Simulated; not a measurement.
# Cr2O3 (R-3c): electronic structure

Aim: bands, density of states, charges and moments of Cr2O3 (R-3c) at its relaxed cell.

Method: DFT PBE, scalar-relativistic, plane waves, PAW.

**Experimental background.**

The Néel temperature of a Pt-capped (0001) single crystal is 35 °C, taken from the transverse resistance of the Pt electrode [4]. This agrees with 307.5 ± 2 K for a spark-plasma-sintered ceramic with randomly oriented easy axes, a value quoted from earlier work [4]. An inhomogeneously strained 50 nm film on Al₂O₃(0001) orders at 59 °C at its top surface, and its bottom is estimated to order at a substantially higher temperature [4]. The film values therefore do not describe the unstrained crystal.

Micro-Raman spectra of a c-cut single crystal, taken at a nominal 293 K but with the laser spot heated locally above the Néel temperature, give modes at 295.2, 348.9, 398.1, 552.4 and 613.7 cm⁻¹, the strongest being the A₁g mode at 552.4 cm⁻¹ [2]. An undoped epitaxial film on Al₂O₃(0001) has its band at 553 cm⁻¹ at room temperature [3], and Ga-doped powders show the A₁g peak near 553 cm⁻¹ [1]. The same powders have a band near 306 cm⁻¹, assigned to Eg [1]. Its distance from the crystal's 295.2 cm⁻¹ line may mean that different modes were picked out, since an A₁g and an Eg fundamental lie close together in this region. Sputtered films on Pt/Al₂O₃(0001) show two further weak peaks, at 462 and 693 cm⁻¹, tentatively given A₂ symmetry because they coincide with calculated modes [2]; they are no independent test of such calculations. Anharmonicity and thermal expansion should place the measured fundamentals slightly below static harmonic frequencies.

In X-ray photoemission from an undoped, Ar-plasma-cleaned epitaxial film on Al₂O₃(0001), the Cr 2p₃/₂ line splits into components at 575.6 and 576.8 eV [3]. The lower component is attributed to multiplet splitting [3], which a single core-level eigenvalue cannot reproduce. Core-hole relaxation also lowers the measured binding energies relative to frozen-orbital values.

Sources

[1] "Doping of Ga in antiferromagnetic semiconductor alpha-Cr2O3oxide and its effects on modified magnetic and electronic properties" (2016, arXiv:1610.08426)
[2] "Quadratic magnetoelectric effect during field cooling in sputter grown Cr$_2$O$_3$ films" (2021, arXiv:2109.07677)
[3] "Exchange coupling in synthetic anion-engineered chromia heterostructures" (2021, arXiv:2111.10564)
[4] "Flexomagnetism and vertically graded Néel temperature of antiferromagnetic Cr2O3 thin films" (2022, doi:10.1038/s41467-022-34233-5)

The values used for the comparison:

A printed reference work (data compilation) reports, for a powder of Cr2O3 at 293.15 K: lattice constant a 4.95961 Å; lattice constant c 13.5875 Å.

The session ends by setting its results against them.

**1. The starting structure**

It takes space group R-3c (No. 167, trigonal). The conventional cell has a = 4.937 Å, b = 4.937 Å, c = 13.809 Å, α = 90.00°, β = 90.00°, γ = 120.00°. Cr (site symmetry 3) has 6 O at 1.97 to 2.02 Å as nearest neighbours. O (site symmetry 2) has 4 Cr at 1.97 to 2.02 Å as nearest neighbours.

Coordinates:

```
Cr O
1.0
     2.46869    1.42530    4.60307
    -2.46869    1.42530    4.60307
     0.00000   -2.85060    4.60307
Cr O
4 6
Direct
  0.34526 0.34526 0.34526
  0.15474 0.15474 0.15474
  0.65474 0.65474 0.65474
  0.84526 0.84526 0.84526
  0.56149 0.93851 0.25000
  0.25000 0.56149 0.93851
  0.93851 0.25000 0.56149
  0.43851 0.06149 0.75000
  0.75000 0.43851 0.06149
  0.06149 0.75000 0.43851
```

The moments start at Cr 2.45, -2.45 μB.

**2. Bands and density of states at the final cell**

The input, input.yaml:

```yaml
crystal:
  lattice:
    - [2.4686938337, 1.4253010494, 4.6030661561]
    - [-2.4686938337, 1.4253010494, 4.6030661561]
    - [0.0, -2.8506020988, 4.6030661561]
  atoms:
    - { symbol: Cr, position: [0.3452628864, 0.3452628864, 0.3452628864], spin: 2.45 }
    - { symbol: Cr, position: [0.1547371144, 0.1547371144, 0.1547371144], spin: -2.45 }
    - { symbol: Cr, position: [0.6547371144, 0.6547371144, 0.6547371144], spin: -2.45 }
    - { symbol: Cr, position: [0.8452628864, 0.8452628864, 0.8452628864], spin: 2.45 }
    - { symbol: O, position: [0.5614866428, 0.9385133541, 0.2500000024] }
    - { symbol: O, position: [0.2500000024, 0.5614866428, 0.9385133541] }
    - { symbol: O, position: [0.9385133541, 0.2500000024, 0.5614866428] }
    - { symbol: O, position: [0.4385133541, 0.0614866428, 0.7500000024] }
    - { symbol: O, position: [0.7500000024, 0.4385133541, 0.0614866428] }
    - { symbol: O, position: [0.0614866428, 0.7500000024, 0.4385133541] }
basis:
  ecutwfc: 420
  ecutrho_ratio: 4
kpoints:
  mp_grid: { grid: [6, 6, 6] }
  band_path:
    path:
      - [[0.0, 0.0, 0.0], [0.5, 0.5, 0.5], [0.76941469, 0.23058531, 0.5]]
      - [[0.5, -0.23058531, 0.23058531], [0.5, 0.0, 0.0], [0.0, 0.0, 0.0], [0.36529265, -0.36529265, 0.0]]
      - [[0.63470735, 0.0, 0.36529265], [0.5, 0.0, 0.5], [0.0, 0.0, 0.0]]
    npoints: 10
hamiltonian:
  xc: pbe
scf:
  occupations: { method: gaussian, width: 0.05 }
  lower_state_search: "off"
  n_extra_bands: 37
output:
  forces: true
  stress: true
  eigenvalues: true
  populations: true
  dos: { projected: true, de: 0.02, nscf_kmesh: { grid: [9, 9, 9] } }
  bader: false
magnetization:
  spin_polarized: true
checkpoint:
  read: start.run
  write: ck
  compress: false
  write_wavefunctions: false
  write_every: 100000
```

start.run is the folder with the converged state of an earlier run on this cell.

Command:

```
> dft run input.yaml --threads 4 --pin off --max-ram 10240MiB --backend cpu --events-out ev --progress --plain --runs-dir out
```

What it wrote:

```text
Warning: checkpoint.read: spin seed differs: saved bc28e242fddb…, current 20285a2b5c9b…; the loaded state replaces the seed-built initial guess (but the starting_ns of a DFT+U solve that opens without the state's occupation matrices), so the run may converge into the producing seed's basin, or, where the symmetry group that follows from this deck's starting moments and starting_ns does not hold the saved magnetisation, lose that magnetisation at its first build. Where atoms have moved since the state was saved, this difference can also decide whether moments are moved with them. A self-consistent run of this deck without the state starts from its starting moments and, under a DFT+U term, its starting_ns
Warning: RAYON_NUM_THREADS=4 ignored (pool sized by the plan → 4); use --threads N
scf.n_extra_bands = 37 over 46 filled bands (N_el = 92.0): the run solves 83 bands
Engine: dft, x86_64-unknown-linux-gnu
Pseudopotentials: kind: paw
Pseudopotential: Cr, paw, valence charge 14, recommended cutoff 420 eV (normal), Cr.paw
Pseudopotential: O, paw, valence charge 6, recommended cutoff 420 eV (normal), O.paw
Functional definition: PBE
  parameter kappa = 0.804
  parameter beta = 0.06672455060314922
  exchange = pbe_x(kappa = kappa, mu = beta*pi^2/3)
  correlation = pbe_c(beta = beta)
Crystal: 10 atoms, lattice volume = 97.179 Å³
Basis set: ecut = 420 eV, 1869 PW (Γ), exchange–correlation on 80×80×80 points (8 copies of the dense FFT grid, shifted against one another)
Bands: 83, of which v1, the nominal top of the filled ones, is band 46 counted from 1 (45 counted from 0)
Symmetry: 6 space group operations
Space group: R3c (ITA 161), of the structure as read, at distance tolerance 4.6e-5 Å
Magnetic group: BNS 167.105 (UNI 1335), of the structure as read, at distance tolerance 4.6e-5 Å
k-points: 32 of 216 (time reversal used)
Non-local potential: Cr, projectors of the file, l = 0: 3, l = 1: 2, l = 2: 3, l = 3: 1
Non-local potential: O, projectors of the file, l = 0: 2, l = 1: 2, l = 2: 1
PAW form: soft (Blöchl's): semilocal exchange-correlation on the pseudo side does not see the compensation charge
PAW one-centre angular grid: Cr, 590 points (default); XC on 64 Gauss nodes
PAW one-centre angular grid: O, 110 points (default); XC on 64 Gauss nodes
Initial density: read from a saved state, or passed on in memory by an earlier SCF of this step, an earlier step, the calling program or the single point that the run made first
Starting moments: Σ|m| = 9.8 μB on 4 of 10 sites; this step starts from the density that it was given
Initial wavefunctions: pseudopotential atomic-orbital guess
Functional: x = pbe(κ = 0.804, μ = 0.2195149727645171), c = pbe(β = 0.06672455060314922)
iter 1 solved again at ethr=1.84e-8 eV; its pass at ethr=3.10e-3 eV (dr2=1.69e-5 eV) is discarded
SCF iter   1: F=—  HF=-16920.563349 eV  |F-HF|=—  |Δ(HF+E_count)|=         —  Δρ=1.88e-7 (↑1.88e-7 ↓1.82e-7)  dr2=9.02e-11  dr2_m=1.97e-12  M=0.000 μB ∫|m|=11.318 μB  β_m=0.30  ethr=1.84e-8  ⟨swp⟩=4.1  Hψ=36642  notcnv=0  defer=2
eigensolver tolerance schedule: the retry pair's looser diagonalisation over-reported the residual by 187597.72 of it (diagonalisation noise at an unbounded share of the residual, at the tolerance the schedule requests for it); recorded, not acted on — ethr = c·dr2/N_el stays at c = 1.0e-1
preconditioner: auto → Resta (q_TF=auto, 2.704 Å⁻¹)  ε∞=3.9  [insulator: Δε(μ)=1.612 eV  Ē_g=17.268 eV  σ=0.050 eV  W_gap=1.00  n_scr=26 (ndim 8)  ℏωp=29.2 eV  f_vac=0.027  D(μ)=0.00/eV (n_scr^D=0)  ε∞_Penn≈3.9]
spin=Collinear: Resta preconditioning applied to the charge; magnetization (m = ρ↑ − ρ↓) channel mixes plain (no charge-response kernel on spin).
SCF iter   2: F=-16920.563348 eV  HF=-16920.563348 eV  |F-HF|=2.18e-11  |Δ(HF+E_count)|=   8.54e-7  Δρ=1.15e-7 (↑1.15e-7 ↓1.15e-7)  dr2=4.18e-11  dr2_m=1.00e-12  M=0.000 μB ∫|m|=11.318 μB  ethr=1.00e-12  ⟨swp⟩=7.1  Hψ=16536  notcnv=0
SCF 1 converged in 2 iterations: F = -16920.563348 eV  dr2 = 4.18e-11
NSCF: frozen V_eff on 73 k-points
NSCF: frozen V_eff on 85 k-points
SCF converged after 2 iterations
Magnetization: 0.0000 μB (46.0000 up, 46.0000 down)
Absolute magnetization: 11.3429 μB (∫|ρ↑−ρ↓|, with the PAW one-centre terms)
Spin contamination: 5.4113 ħ² per cell (⟨S²⟩ above its minimum at these occupations)
Per-site moments (μB) at R_I (Å): [(2.224431341360319, 0.8114889900587468), (-2.224431330445575, 0.8114889869449065), (-2.2244313304455754, 0.8114889869449066), (2.2244313413603205, 0.8114889900587468), (-4.5310333919686686e-9, 0.8114889869449067), (-4.531033210747505e-9, 0.8114889869449066), (-4.531033005471611e-9, 0.8114889869449066), (-4.531033267048355e-9, 0.8114889869449065), (-4.531032974186926e-9, 0.8114889869449067), (-4.5310327790784515e-9, 0.8114889869449067)]
Free energy (F): -16920.563348 eV
Harris-Foulkes:  -16920.563348 eV  (|F-HF|=2.18e-11)
Internal energy: -16920.563348 eV  (E = F + TS)
E sigma→0 (E₀):  -16920.563348 eV
Fermi energy:    13.004533 eV
--- Per-component energies (eV) ---
  E_band       = -876.029959
  E_kinetic    = 2413.044813
  E_local      = -7922.857899  (includes V_loc(G=0)·N_el)
  E_nonlocal   = 610.027723
  E_hartree    = 3232.716281
  E_xc         = -996.916010
  E_vxc        = -1271.595547  (∫ρ·V_xc dr)
  E_paw        = -5730.967879  (= ΣΔE_a)
  E_vpaw       = -1170.097720  (= ΣTr[D̂ρ^β])
  E_aug_tail   = 0.016193  (compensation charges beyond the density's cutoff)
  E_ewald      = -8525.626570
  E_smearing   = -0.000000  (= −TS)
  E_closure    = -0.000000  (closes the sum)
  Σ components = -16920.563348   (vs F -16920.563348, Δ=0.00e0)
--- Forces (eV/Å), atoms counted from 1 ---
  atom   1  Cr     0.00000000    -0.00000000    -0.00544210
  atom   2  Cr     0.00000000     0.00000000     0.00544198
  atom   3  Cr    -0.00000000     0.00000000     0.00544198
  atom   4  Cr    -0.00000000    -0.00000000    -0.00544210
  atom   5  O     -0.00225187     0.00000010     0.00000000
  atom   6  O      0.00112585    -0.00195023     0.00000000
  atom   7  O      0.00112602     0.00195013     0.00000000
  atom   8  O      0.00225187     0.00000010     0.00000000
  atom   9  O     -0.00112602     0.00195013     0.00000000
  atom  10  O     -0.00112585    -0.00195023     0.00000000
  max |Σ_I F_I| component: 2.36e-7 eV/Å
--- Stress (GPa, compression-positive) ---
        0.010714      -0.000000       0.000000
        0.000000       0.010714      -0.000000
        0.000000      -0.000000      -0.028796
  P = ⅓ Tr σ = -0.0025 GPa (-0.025 kbar)
--- Band table (eV; the first three rows and the last of 64) ---
  k-point 0 ↑: bands = ["-60.6070", "-60.6051", "-57.8275", "-57.8255", "-31.9891", "-31.9891", "-31.9738", "-31.9738", "-31.9487", "-31.9265", "-29.2686", "-29.2512", "-29.2512", "-29.2459", "-29.2321", "-29.2321", "-7.7104", "-6.2299", "-6.2299", "-6.0970", "-5.9948", "-5.9948", "5.0066", "5.9037", "5.9037", "6.1117", "6.1860", "6.1860", "6.9859", "6.9859", "7.1773", "7.3030", "7.3030", "7.8637", "8.5879", "9.0229", "9.0229", "9.7728", "9.8723", "9.8723", "11.2342", "11.2342", "11.2661", "11.9261", "11.9261", "12.1561", "13.9957", "13.9957", "14.2381", "14.2381", "14.6345", "14.6408", "14.6408", "15.2252", "15.3547", "15.3547", "16.2051", "16.2051", "17.0205", "17.0205", "17.5941", "21.1765", "23.8977", "24.5318", "24.5318", "24.9502", "25.3307", "25.3307", "25.7349", "25.7349", "26.4321", "26.5830", "26.9923", "26.9923", "27.3967", "30.8555", "31.1498", "31.1498", "31.5454", "34.3300", "34.7217", "35.1865", "35.4632"]
  k-point 1 ↑: bands = ["-60.6069", "-60.6052", "-57.8273", "-57.8257", "-31.9882", "-31.9881", "-31.9749", "-31.9746", "-31.9472", "-31.9279", "-29.2672", "-29.2501", "-29.2499", "-29.2475", "-29.2339", "-29.2333", "-7.5937", "-6.2465", "-6.2255", "-6.1318", "-6.0661", "-6.0262", "5.1374", "5.8160", "5.9536", "5.9818", "6.1198", "6.3985", "6.9077", "7.0636", "7.1428", "7.3176", "7.4531", "8.2310", "8.4465", "8.9979", "8.9997", "9.3402", "9.6837", "9.6864", "11.2439", "11.2578", "11.4104", "11.9399", "12.0483", "12.1093", "13.9613", "14.0659", "14.2200", "14.2906", "14.5224", "14.8046", "14.8451", "15.1620", "15.3480", "15.3820", "16.0574", "16.0895", "16.8910", "16.9129", "18.1063", "21.6948", "23.2928", "23.7393", "24.0947", "24.8236", "25.0577", "25.4625", "26.0272", "26.2674", "26.4862", "27.1691", "27.3160", "27.5456", "27.8689", "30.0449", "30.5447", "31.3456", "31.9065", "33.0647", "33.7861", "34.2106", "35.0202"]
  k-point 2 ↑: bands = ["-60.6065", "-60.6056", "-57.8270", "-57.8261", "-31.9856", "-31.9852", "-31.9779", "-31.9771", "-31.9429", "-31.9318", "-29.2633", "-29.2520", "-29.2470", "-29.2462", "-29.2380", "-29.2366", "-7.2748", "-6.4323", "-6.2126", "-6.2096", "-6.1308", "-6.0981", "5.3478", "5.7553", "5.9008", "6.1518", "6.1650", "6.5298", "6.8975", "7.1594", "7.1773", "7.4720", "7.6711", "8.0567", "8.4541", "8.5513", "8.8323", "8.9873", "9.4081", "9.5783", "11.2633", "11.3322", "11.6980", "11.8916", "12.0638", "12.1299", "14.0310", "14.2204", "14.3252", "14.4482", "14.5313", "14.9345", "14.9642", "15.0969", "15.3027", "15.4250", "15.8081", "15.9347", "16.5234", "16.6425", "19.3571", "22.0766", "22.8401", "22.9568", "23.2463", "24.7190", "25.1312", "25.5549", "26.1749", "26.1953", "27.0722", "27.9580", "28.0383", "28.3368", "28.8660", "28.9468", "30.2304", "30.7115", "31.8091", "32.3853", "32.6099", "33.2390", "34.1547"]
  k-point 31 ↓: bands = ["-60.6061", "-60.6061", "-57.8265", "-57.8265", "-31.9816", "-31.9816", "-31.9816", "-31.9816", "-31.9369", "-31.9369", "-29.2586", "-29.2586", "-29.2415", "-29.2415", "-29.2415", "-29.2415", "-6.9695", "-6.9695", "-6.1138", "-6.1138", "-6.1138", "-6.1138", "6.1727", "6.1727", "6.1967", "6.1967", "6.1967", "6.1967", "7.0720", "7.0720", "7.0825", "7.0825", "7.0825", "7.0825", "8.7526", "8.7526", "9.1021", "9.1021", "9.1021", "9.1021", "11.8029", "11.8029", "11.8029", "11.8029", "11.9467", "11.9467", "14.0775", "14.0775", "14.0775", "14.0775", "14.7287", "14.7287", "15.3757", "15.3757", "15.3757", "15.3757", "16.1537", "16.1537", "16.1537", "16.1537", "19.9923", "19.9923", "24.6828", "24.6828", "24.6828", "24.6828", "24.8739", "24.8739", "26.8009", "26.8009", "27.2494", "27.2494", "27.2494", "27.2494", "27.8594", "27.8594", "29.6796", "29.6796", "32.7750", "32.7750", "32.7750", "32.7750", "35.5048"]
--- Löwdin populations: 10 sites ---
  site symbol       q [e]    m [muB]
     0     Cr     12.8210     2.6393
     1     Cr     12.8210    -2.6393
     2     Cr     12.8210    -2.6393
     3     Cr     12.8210     2.6393
     4      O      6.7158    -0.0000
     5      O      6.7158    -0.0000
     6      O      6.7158    -0.0000
     7      O      6.7158    -0.0000
     8      O      6.7158    -0.0000
     9      O      6.7158    -0.0000
  spilling = 0.004579 (of n_electrons = 92.000000)
```

Run time: 41 s. Hardware: 4 threads of Intel Xeon Platinum 8488C (Sapphire Rapids), shared host; peak memory 1.2 GiB.

This gives: volume 9.718 Å³/atom, pressure 0.00 GPa, mesh gap 1.61 eV, moments in the atoms' spheres Cr 2.22, -2.22 μB.

From the band file, the three levels under and over the Fermi level at the path's corners (eV, zero at the valence-band top):

```
point             filled           empty
  Γ ↑  -0.28 -0.28 -0.05  1.79 1.79 2.03
  T ↑  -0.41 -0.26 -0.26  1.87 1.87 1.87
 H2 ↑  -0.49 -0.07 -0.07  1.78 1.78 2.21
 H0 ↑  -0.49 -0.07 -0.07  1.78 1.78 2.21
  L ↑  -0.29 -0.19 -0.19  2.05 2.05 2.26
 S0 ↑  -0.45 -0.10 -0.03  1.69 1.87 2.13
 S2 ↑  -0.45 -0.10 -0.03  1.69 1.87 2.13
  F ↑  -0.58 -0.08 -0.01  1.64 1.86 1.98
  Γ ↓  -0.28 -0.28 -0.05  1.79 1.79 2.03
  T ↓  -0.41 -0.26 -0.26  1.87 1.87 1.87
 H2 ↓  -0.49 -0.07 -0.07  1.78 1.78 2.21
 H0 ↓  -0.49 -0.07 -0.07  1.78 1.78 2.21
  L ↓  -0.29 -0.19 -0.19  2.05 2.05 2.26
 S0 ↓  -0.45 -0.10 -0.03  1.69 1.87 2.13
 S2 ↓  -0.45 -0.10 -0.03  1.69 1.87 2.13
  F ↓  -0.58 -0.08 -0.01  1.64 1.86 1.98
```

Highest filled and lowest empty level along the path:

```
distance (1/Å)  highest filled (eV)  lowest empty (eV)
          0.00                -0.05               1.79
          0.20                -0.06               1.66
          0.41                -0.11               1.62
          0.61                -0.21               1.78
          0.82                -0.22               1.85
          1.03                -0.13               1.82
          1.23                -0.08               1.80
          1.37                -0.07               1.78
          1.54                -0.08               1.78
          1.72                -0.12               1.88
          1.90                -0.18               2.03
          2.11                -0.11               1.91
          2.34                -0.09               1.76
          2.57                -0.07               1.77
          2.82                -0.06               1.79
          3.10                -0.03               1.72
          3.38                -0.01               1.69
          3.65                -0.03               1.69
          3.72                -0.03               1.67
          3.83                -0.02               1.64
          3.93                -0.01               1.64
          4.08                -0.01               1.63
          4.34                -0.04               1.61
          4.60                -0.08               1.71
          4.86                -0.05               1.79
```

States per cell in windows of 1 eV (zero at the valence-band top), total and by projection:

```
from  to    up  down  Cr 3d  O 2p
  -7  -6  3.94  3.94   1.69  5.73
  -6  -5  4.57  4.57   2.36  6.52
  -5  -4  3.50  3.50   1.56  5.25
  -4  -3  4.15  4.15   1.14  6.95
  -3  -2  1.76  1.76   0.41  3.05
  -2  -1  0.67  0.67   1.19  0.14
  -1   0  5.33  5.33   8.54  1.82
   0   1  0.00  0.00   0.00  0.00
   1   2  2.34  2.34   3.84  0.54
   2   3  5.90  5.90   9.92  1.38
   3   4  3.93  3.93   5.46  1.92
   4   5  1.83  1.83   2.48  1.02
```

Spin moments on the atoms, as numbers (put along z; the direction is arbitrary without spin–orbit coupling):

```
atom  x (μB)  y (μB)  z (μB)
 Cr1    0.00    0.00    2.22
 Cr2    0.00    0.00   -2.22
 Cr3    0.00    0.00   -2.22
 Cr4    0.00    0.00    2.22
```

**3. What came out**

| quantity | value |
| --- | --- |
| pressure | 0.00 GPa |
| gap | 1.60 eV on the path, indirect |
| spin moments in spheres | Cr 2.22, -2.22 μB |

**Reading.** Only this one magnetic order is considered here. The valence top lies between Γ and S0 and the conduction bottom between F and Γ, 1.60 eV higher: an indirect gap; the top 0.3 eV of the valence band is led by Cr 3d (77 % of the projected weight), the lowest 0.3 eV of the conduction band by Cr 3d (83 % of the projected weight). Measured lattice constant a of Cr2O3: 4.95961 Å (293.15 K; powder; a printed reference work (data compilation)). This calculation gives 4.937 Å (-0.4 %). The calculation is for 0 K without zero-point motion. Against the measured lattice constant c of Cr2O3, 13.5875 Å (293.15 K; powder; a printed reference work (data compilation)), the calculated 13.809 Å is off by +1.6 %.
